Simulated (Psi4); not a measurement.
# SO3 (sulfur trioxide) at TPSS/6-311+G(d,p)

What is the vertical electron affinity of SO3 (sulfur trioxide) at TPSS/6-311+G**? 

The results are computed with Psi4 1.11.

7 further runs of the same task are left out: 6 that didn't finish, 1 set aside as unsound or not needed.

**What is known from experiment.**

Sulfur trioxide, SO₃, free molecule

The free SO₃ molecule is planar with D₃h symmetry, its three equivalent S–O bonds having strong multiple-bond character and a length of 1.4198 Å from infrared spectroscopy, a compiled value [8]. Removing one oxygen atom to leave SO₂ takes 342.7 kJ/mol in a reference compilation [7]. A static well depth exceeds the zero-kelvin dissociation energy by roughly 14 kJ/mol, the zero-point energy lost when the bond breaks.

For formation of the gas from the elements, reference works give enthalpies of −94.6 kcal/mol at 298.16 K [1], −94.39 kcal/mol at 298.15 K [2] and −395.4 kJ/mol [3]; these agree to within about 1 kJ/mol. The compiled standard molar entropy of the gas is 256.65 J/(mol K) at 298.15 K [4].

The electrons are firmly held, with a compiled first ionisation energy of 12.82 eV [6]. The oxygen atoms are only weakly basic: the compiled proton affinity is 588.3 kJ/mol [5], well below that of water.

The asymmetric stretch ν₃ is represented by an infrared band at 1396 cm⁻¹, assigned to SO₃ in an SO₂-containing mixed ice irradiated with soft X-rays at 50 K [9]. The same table also lists the band for unirradiated ice at 90 K [9], which makes its assignment to an irradiation product uncertain. It belongs in any case to a molecule in ice, and is a poor reference for the free molecule.

Sources

[1] a printed reference work, on thermodynamic properties and molecular dipole moments tables
[2] a printed reference work, on heats and free energies of formation of compounds
[3] a printed reference work, on standard thermodynamic properties of inorganic and organic substances
[4] a printed reference work, on thermochemical data of inorganic oxides and sulfates
[5] a printed reference work, on gas-phase proton affinities of small molecules
[6] a printed reference work, on ionisation energies of gas-phase atoms and small molecules
[7] a printed reference work, on melting points, boiling points and bond dissociation energies
[8] a printed reference work, on gas-phase molecular structures of inorganic molecules
[9] "The effect of broadband soft X-rays in SO2-containing ices: Implication on the photochemistry of ices towards young stellar objects" (2015, arXiv:1509.00237)

The runs below aren't set against these values.

**1. The molecule**

SO3: 4 atoms, total charge 0, spin state singlet. As SMILES, `O=S(=O)=O`. Geometry: relaxed at PBE0-D4/def2-TZVP.

Bond lengths: O1–S2 1.419 Å, S2–O3 1.419 Å, S2–O4 1.419 Å. Angles: O1–S2–O3 120.0°, O1–S2–O4 120.0°, O3–S2–O4 120.0°.

**2. Energy and gradient at TPSS/6-311+G(d,p)**

run.py

```python
import psi4

psi4.set_memory(2200000000)
psi4.set_num_threads(1)
psi4.core.set_output_file('run.log', False)

molecule = psi4.geometry("""
0 1
O
S 1 1.419402
O 2 1.419399 1 119.99919
O 2 1.419405 3 120.00141 1 179.99097
symmetry c1
no_reorient
no_com
""")

options = {'basis': '6-311+G**', 'puream': True, 'e_convergence': 1e-09, 'd_convergence': 1e-08, 'scf_type': 'pk', 'dft_radial_points': 99, 'dft_spherical_points': 590}
psi4.set_options(options)

energy_value, wavefunction = psi4.gradient('TPSS', molecule=molecule, return_wfn=True)
psi4.oeprop(wavefunction, 'LOWDIN_CHARGES', 'WIBERG_LOWDIN_INDICES', 'DIPOLE')
print('gradient / Eh bohr^-1')
print(energy_value.np.round(6))
print(f'energy = {wavefunction.energy():.10f} Eh')
```

On the command line:

```
python run.py
```

run.log:

```text
[...]
  Running in c1 symmetry.
[...]
  Nuclear repulsion =  184.488964456862902
[...]
  Multiplicity = 1
[...]
  Nalpha       = 20
  Nbeta        = 20
[...]
    Number of basis functions: 96
[...]
   @RKS iter   1:  -623.49394991492773    7.49301e-01   1.15339e-02 DIIS/ADIIS
[...]
   @RKS iter  10:  -623.89983022322690   -1.70530e-12   5.95504e-09 DIIS
[...]
    Orbital Energies [Eh]
    ---------------------
    Doubly Occupied:
       1A    -88.610728     2A    -18.964427     3A    -18.964425
       4A    -18.964420     5A     -7.985262     6A     -5.964169
       7A     -5.962681     8A     -5.962681     9A     -1.165478
      10A     -1.036480    11A     -1.036476    12A     -0.588387
      13A     -0.528054    14A     -0.495170    15A     -0.495169
      16A     -0.389334    17A     -0.389332    18A     -0.368695
      19A     -0.368692    20A     -0.309465
[...]
  @RKS Final Energy:  -623.89983022322690
   => Energetics <=
    Nuclear Repulsion Energy =            184.4889644568629024
    One-Electron Energy =               -1224.4514937454250685
    Two-Electron Energy =                 467.7025355035630128
    DFT Exchange-Correlation Energy =     -51.6398364382277464
    Empirical Dispersion Energy =           0.0000000000000000
    VV10 Nonlocal Energy =                  0.0000000000000000
    Total Energy =                       -623.8998302232268998
[...]
  -Total Gradient:
     Atom            X                  Y                   Z
    ------   -----------------  -----------------  -----------------
       1       -0.000006355877     0.000003866131     0.053672511771
       2        0.000011712411    -0.000009684794     0.000006193867
       3       -0.000006421550     0.046436767573    -0.026826574353
       4        0.000000920743    -0.046443293054    -0.026827270666
[...]
 Multipole Moments:
 ------------------------------------------------------------------------------------
     Multipole            Electronic (a.u.)      Nuclear  (a.u.)        Total (a.u.)
 ------------------------------------------------------------------------------------
 L = 1.  Multiply by 2.5417464519 to convert [e a0] to [Debye]
 Dipole X            :          0.0000951            0.0000007            0.0000958
 Dipole Y            :         -0.0000075           -0.0000000           -0.0000075
 Dipole Z            :          0.0000286            0.0000001            0.0000287
 Magnitude           :                                                    0.0001002
[...]
```

On the terminal:

```text
gradient / Eh bohr^-1
[[-6.0000e-06  4.0000e-06  5.3673e-02]
 [ 1.2000e-05 -1.0000e-05  6.0000e-06]
 [-6.0000e-06  4.6437e-02 -2.6827e-02]
 [ 1.0000e-06 -4.6443e-02 -2.6827e-02]]
energy = -623.8998302232 Eh
```

Run time: 51 s. Hardware: 1 thread of Intel Xeon Platinum 8259CL at 2.50GHz (Skylake/Cascade Lake), shared host; peak memory 1 GiB.

**3. The doublet anion at the same level**

o3s.in

```
memory 2200 MB

molecule {
  -1 2
  O     -1.121570    -0.684610     0.536720
  S      0.000010    -0.000030    -0.000040
  O      1.308940    -0.327680     0.440460
  O     -0.187380     1.012320    -0.977150
  units angstrom
  symmetry c1
}

set {
  reference uks
  puream true
  e_convergence 1e-09
  d_convergence 1e-08
  scf_type pk
  dft_radial_points 99
  dft_spherical_points 590
  maxiter 100
}

e_tot, wfn = gradient('tpss/6-311+G**', return_wfn=True)
oeprop(wfn, 'MAYER_INDICES', 'QUADRUPOLE', 'DIPOLE', title='TPSS')
```

On the command line:

```
psi4 o3s.in o3s.out -n 1
```

o3s.out:

```text
[...]
  Running in c1 symmetry.
[...]
  Nuclear repulsion =  184.488954358715631
[...]
  Multiplicity = 2
[...]
  Nalpha       = 21
  Nbeta        = 20
[...]
    Number of basis functions: 96
[...]
   @UKS iter   1:  -623.42562893485240    8.17621e-01   1.23639e-02 ADIIS/DIIS
[...]
   @UKS iter  14:  -623.91855685333610   -9.09495e-13   7.73745e-09 DIIS
[...]
   @S^2 Observed:                7.532030758E-01
[...]
    Orbital Energies [Eh]
    ---------------------
    Alpha Occupied:
       1A    -88.357046     2A    -18.712988     3A    -18.712987
       4A    -18.712981     5A     -7.727041     6A     -5.705964
       7A     -5.705964     8A     -5.704402     9A     -0.916918
      10A     -0.791600    11A     -0.791596    12A     -0.355838
      13A     -0.288840    14A     -0.261647    15A     -0.261646
      16A     -0.156153    17A     -0.156152    18A     -0.130459
      19A     -0.130456    20A     -0.075414    21A      0.078549
    Alpha Virtual:
      22A      0.102570    23A      0.157372    24A      0.174330
      25A      0.174330    26A      0.195133    27A      0.283027
[...]
  @UKS Final Energy:  -623.91855685333610
   => Energetics <=
    Nuclear Repulsion Energy =            184.4889543587156311
    One-Electron Energy =               -1234.2843474975434219
    Two-Electron Energy =                 477.7583474005605240
    DFT Exchange-Correlation Energy =     -51.8815111150687684
    Empirical Dispersion Energy =           0.0000000000000000
    VV10 Nonlocal Energy =                  0.0000000000000000
    Total Energy =                       -623.9185568533360993
[...]
  -Total Gradient:
     Atom            X                  Y                   Z
    ------   -----------------  -----------------  -----------------
       1        0.076527277941     0.046656204865    -0.036681509759
       2       -0.000007308742     0.000167048286     0.000184759840
       3       -0.089264863025     0.022290815502    -0.030098048815
       4        0.012770873998    -0.069107089580     0.066590968583
[...]
 Multipole Moments:
 ------------------------------------------------------------------------------------
     Multipole            Electronic (a.u.)      Nuclear  (a.u.)        Total (a.u.)
 ------------------------------------------------------------------------------------
 L = 1.  Multiply by 2.5417464519 to convert [e a0] to [Debye]
 Dipole X            :          0.0000156            0.0000001            0.0000157
 Dipole Y            :          0.0000293           -0.0000004            0.0000289
 Dipole Z            :          0.0000275           -0.0000005            0.0000270
 Magnitude           :                                                    0.0000425
 L = 2.  Multiply by 1.3450342976 to convert [e a0^2] to [Debye ang]
 Quadrupole XX       :       -116.6470172           85.8870932          -30.7599240
 Quadrupole XY       :         -4.4549559            4.2634531           -0.1915028
[...]
```

Wall time 88 s (1 thread of Intel Xeon Platinum 8259CL at 2.50GHz (Skylake/Cascade Lake), shared host); peak memory 1 GiB.

**4. Summary of results**

At TPSS/6-311+G**:

| quantity | value |
| --- | --- |
| singlet SO3: total energy | -623.89983 Eh |
| singlet SO3: dipole moment | 0.00 D |
| singlet SO3: HOMO energy | -8.42 eV |
| singlet SO3: LUMO energy | -3.54 eV |
| singlet SO3: HOMO–LUMO gap | 4.88 eV |
| singlet SO3: largest force on an atom | 2.760 eV/Å |
| doublet anion: total energy | -623.91856 Eh |
| doublet anion: HOMO energy (highest over α and β) | 2.14 eV |
| doublet anion: LUMO energy (lowest over α and β) | 2.79 eV |
| doublet anion: ⟨S²⟩ | 0.753 |
| doublet anion: largest force on an atom | 4.980 eV/Å |
| vertical electron affinity (to the doublet anion) | 0.510 eV |

**Reading.** At fixed nuclei the extra electron is bound by 0.51 eV (11.8 kcal/mol). The largest force (singlet SO3) is 2.76 eV/Å: the shape isn't a stationary point for this species at this level. The HOMO (doublet anion) lies at positive energy, 2.14 eV, as semi-local functionals often give for anions; only total energies tell whether the electron is bound.
